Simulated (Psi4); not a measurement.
**Br2 (bromine) at M06-L/def2-SVPD (sweep point 2)**

Aim: the energy change on altering one bond length of Br2 (bromine) at M06-L/def2-SVPD (sweep point 2), from 2 runs. 

The results are computed with Psi4 1.11.

**What is known from experiment.**

Measured properties of the free Br₂ molecule

All values concern gaseous Br₂, and all except those from [15] are compiled in reference works. The equilibrium bond length of the ground state, from molecular spectroscopy, is 228.10 pm [2]. The rotational constants are Bₑ = 0.082107 cm⁻¹ and B₀ = 0.081948 cm⁻¹ [6]. For ⁷⁹Br₂ the harmonic wavenumber ωₑ is 325.321 cm⁻¹ from molecular spectroscopy [2] and 325.26 ± 0.1 cm⁻¹ from resonance Raman scattering of the gas [7]. Another compiled harmonic value is 323.2 cm⁻¹ [8]. The isotopologue matters at this level, since ωₑ of ⁷⁹Br⁸¹Br lies about 2 cm⁻¹ below that of ⁷⁹Br₂.

The spectroscopic dissociation energy D₀ is 1.9707 eV [2]. Spin-orbit coupling stabilises the separated atoms more than the molecule and lowers this energy by roughly 0.3 eV, which is decisive for a calculation that omits it; zero-point motion takes off a further 0.02 eV. At 298 K the bond dissociation energy is given as 46.1 kcal/mol [1] and 193 kJ/mol [3], which agree after conversion.

The formation enthalpy of the gas is 30.91 kJ/mol at 298 K, relative to liquid bromine [4], and 10.922 ± 0.03 kcal/mol at 0 K [5], where the stable element is solid. Both therefore include the cohesion of a condensed phase.

The first ionisation potential is 10.52 eV [12], and the average dipole polarizability is 7.02 × 10⁻²⁴ cm³ [11].

Two Rydberg states were reached from the ground state by (2+1) REMPI in a supersonic jet in helium, at a rotational temperature of about 25 K. The v = 1 level of [²Π₁/₂]c 5d; 0g⁺ was excited at a two-photon energy of about 81405 cm⁻¹ [15]. For the v = 2 level of [²Π₃/₂]c 6d; 0g⁺ the one-photon energy was 40666.5 cm⁻¹ [15], and the transition takes two such photons. These are energies of single vibronic levels, not vertical excitation energies.

Two other bond lengths are 2.284 Å [10] and an average length of 2.286 Å [9]; the equilibrium length above is the one to compare with a calculated energy minimum.

The electron affinity is less certain. It is given as 2.6 eV [14] and 2.53 eV [13], the latter an older value that later measurements place slightly lower.

An absorption maximum of 483 nm is given for ⁷⁹Br₂ [7]. It belongs to the ³Π(0u⁺) component and is not the maximum of the visible band as a whole, which lies near 415 nm.

Sources

[1] a printed reference work, on bond dissociation energies of gaseous molecules
[2] a printed reference work, on vibration-rotation spectra and constants of diatomic molecules
[3] a printed reference work, on chemical bond energies of small molecules
[4] a printed reference work, on standard thermodynamic data and third law
[5] a printed reference work, on enthalpies of formation of small gas molecules
[6] a printed reference work, on rotational constants and moments of inertia of molecules
[7] a printed reference work, on resonance Raman spectroscopy of diatomic species
[8] a printed reference work, on vibrational spectra and constants of diatomic molecules
[9] a printed reference work, on bond lengths and bond energies of small molecules
[10] a printed reference work, on preparation and properties of halogen fluorides
[11] a printed reference work, on average electric dipole polarizabilities of molecules
[12] a printed reference work, on ionic radii, ionisation potentials and electron affinities
[13] a printed reference work, on electron affinities and ionization energies of molecules
[14] a printed reference work, on molecular dipole moments, polarizabilities and electron affinities
[15] "Predissociation Dynamics of Br2 in the [2Π1/2]c5d; 0g+ and [2Π3/2]c6d; 0g+ Rydberg States by Velocity Map Imaging Study" (2022, doi:10.1021/acsomega.2c02921)

This is context; the session makes no direct comparison.

## (1) The system as given

The species is Br2 (2 atoms), meant as a singlet with charge 0. SMILES: `BrBr`. Geometry: relaxed at GFN2-xTB.

Bond lengths: Br1–Br2 2.282 Å.

## (2) The energy at M06-L/def2-SVPD (sweep point 2)

File br2.dat:

```
memory 1600 mb

molecule {
  0 1
  Br     1.83893029    -0.61499247     0.94219855
  Br    -1.83893029     0.61499247    -0.94219855
  units au
  symmetry c1
}

set {
  basis def2-SVPD
  puream true
  scf_type pk
  dft_radial_points 99
  dft_spherical_points 590
}

energy_value, wavefunction = energy('m06-l', return_wfn=True)
```

Started as:

```console
$ psi4 br2.dat br2.out -n 1
```

br2.out (excerpt; [...] marks lines left out):

```text
[...]
  Running in c1 symmetry.
[...]
  Nuclear repulsion =  284.112838548363641
[...]
  Multiplicity = 1
[...]
  Nalpha       = 35
  Nbeta        = 35
[...]
    Number of basis functions: 82
[...]
   @RKS iter   1: -5146.93509786871346   -2.37604e+00   2.37605e-02 DIIS/ADIIS
[...]
   @RKS iter   7: -5147.49085611891769   -7.09915e-08   3.12350e-07 DIIS
[...]
    Orbital Energies [Eh]
    ---------------------
    Doubly Occupied:
       1A   -482.120138     2A   -482.120114     3A    -62.397594
       4A    -62.397580     5A    -56.123539     6A    -56.123495
       7A    -56.117391     8A    -56.117391     9A    -56.117374
      10A    -56.117374    11A     -8.739774    12A     -8.739769
      13A     -6.522979    14A     -6.522877    15A     -6.500817
      16A     -6.500817    17A     -6.500810    18A     -6.500810
      19A     -2.593134    20A     -2.591063    21A     -2.587352
      22A     -2.587352    23A     -2.586760    24A     -2.586760
      25A     -2.570565    26A     -2.570563    27A     -2.570512
      28A     -2.570511    29A     -0.820074    30A     -0.697585
      31A     -0.410604    32A     -0.341927    33A     -0.341927
      34A     -0.263722    35A     -0.263722
[...]
  @RKS Final Energy: -5147.49085611891769
   => Energetics <=
    Nuclear Repulsion Energy =            284.1128385483636407
    One-Electron Energy =               -7729.7271441578996019
    Two-Electron Energy =                2480.6513938146576947
    DFT Exchange-Correlation Energy =    -182.5279443240392254
    Empirical Dispersion Energy =           0.0000000000000000
    VV10 Nonlocal Energy =                  0.0000000000000000
    Total Energy =                      -5147.4908561189176908
[...]
 Multipole Moments:
 ------------------------------------------------------------------------------------
     Multipole            Electronic (a.u.)      Nuclear  (a.u.)        Total (a.u.)
 ------------------------------------------------------------------------------------
 L = 1.  Multiply by 2.5417464519 to convert [e a0] to [Debye]
 Dipole X            :          0.0000000            0.0000000            0.0000000
 Dipole Y            :          0.0000000            0.0000000            0.0000000
 Dipole Z            :         -0.0000000            0.0000000           -0.0000000
 Magnitude           :                                                    0.0000000
[...]
```

It took 5.7 s on 1 thread of Intel Xeon Platinum 8488C (Sapphire Rapids), shared host; peak memory 0.8 GiB.

## (3) The distorted shape

File calc.in:

```
memory 1600 MB

molecule {
  0 1
  Br     3.67793427    -1.23000951     1.88443489
  Br    -1.83893029     0.61499247    -0.94219855
  units au
  symmetry c1
}

set {
  puream               true
  scf_type             pk
  dft_radial_points    99
  dft_spherical_points 590
}

energy_value, wavefunction = energy("m06-l/def2-SVPD", return_wfn=True)
print_variables()
```

Started as:

```console
$ psi4 -n 1 calc.in calc.out
```

calc.out (excerpt; [...] marks lines left out):

```text
[...]
  Running in c1 symmetry.
[...]
  Nuclear repulsion =  189.406029243198986
[...]
  Multiplicity = 1
[...]
  Nalpha       = 35
  Nbeta        = 35
[...]
    Number of basis functions: 82
[...]
   @RKS iter   1: -5146.85786028645271   -2.59436e+00   2.37050e-02 DIIS/ADIIS
[...]
   @RKS iter   7: -5147.41920612730337   -2.44276e-07   2.47186e-07 DIIS
[...]
    Orbital Energies [Eh]
    ---------------------
    Doubly Occupied:
       1A   -482.130620     2A   -482.130595     3A    -62.406771
       4A    -62.406756     5A    -56.133326     6A    -56.133274
       7A    -56.126526     8A    -56.126526     9A    -56.126519
      10A    -56.126519    11A     -8.746551    12A     -8.746549
      13A     -6.530499    14A     -6.530497    15A     -6.507254
      16A     -6.507254    17A     -6.507254    18A     -6.507254
      19A     -2.599313    20A     -2.599306    21A     -2.594037
      22A     -2.594037    23A     -2.594035    24A     -2.594035
      25A     -2.576740    26A     -2.576739    27A     -2.576738
      28A     -2.576738    29A     -0.747188    30A     -0.738072
      31A     -0.336627    32A     -0.304340    33A     -0.304340
      34A     -0.294544    35A     -0.294544
[...]
  @RKS Final Energy: -5147.41920612730337
   => Energetics <=
    Nuclear Repulsion Energy =            189.4060292431989865
    One-Electron Energy =               -7540.0524450690973026
    Two-Electron Energy =                2385.6196277142412328
    DFT Exchange-Correlation Energy =    -182.3924180156452337
    Empirical Dispersion Energy =           0.0000000000000000
    VV10 Nonlocal Energy =                  0.0000000000000000
    Total Energy =                      -5147.4192061273033687
[...]
 Multipole Moments:
 ------------------------------------------------------------------------------------
     Multipole            Electronic (a.u.)      Nuclear  (a.u.)        Total (a.u.)
 ------------------------------------------------------------------------------------
 L = 1.  Multiply by 2.5417464519 to convert [e a0] to [Debye]
 Dipole X            :          0.0000064            0.0000000            0.0000064
 Dipole Y            :          0.0000000            0.0000000            0.0000000
 Dipole Z            :          0.0000000            0.0000000            0.0000000
 Magnitude           :                                                    0.0000064
[...]
```

Run time: 5.4 s. Hardware: 1 thread of Intel Xeon Platinum 8488C (Sapphire Rapids), shared host; peak memory 0.76 GiB.

## (4) What came out

At M06-L/def2-SVPD (sweep point 2):

| quantity | value |
| --- | --- |
| first shape: total energy | -5147.49086 Eh |
| first shape: dipole moment | 0.00 D |
| first shape: HOMO energy | -7.18 eV |
| first shape: LUMO energy | -4.23 eV |
| first shape: HOMO–LUMO gap | 2.94 eV |
| distorted shape: total energy | -5147.41921 Eh |
| distorted shape: dipole moment | 0.00 D |
| distorted shape: HOMO energy | -8.01 eV |
| distorted shape: LUMO energy | -7.74 eV |
| distorted shape: HOMO–LUMO gap | 0.28 eV |
| energy change with the Br1–Br2 bond stretched from 2.282 to 3.422 Å | 1.950 eV |

**Reading.** With the Br1–Br2 bond stretched from 2.282 to 3.422 Å the energy rises by 1.95 eV (45 kcal/mol). The first shape isn't relaxed at this level, so the change isn't measured from a minimum. A restricted reference can't describe the breaking bond well at this length.
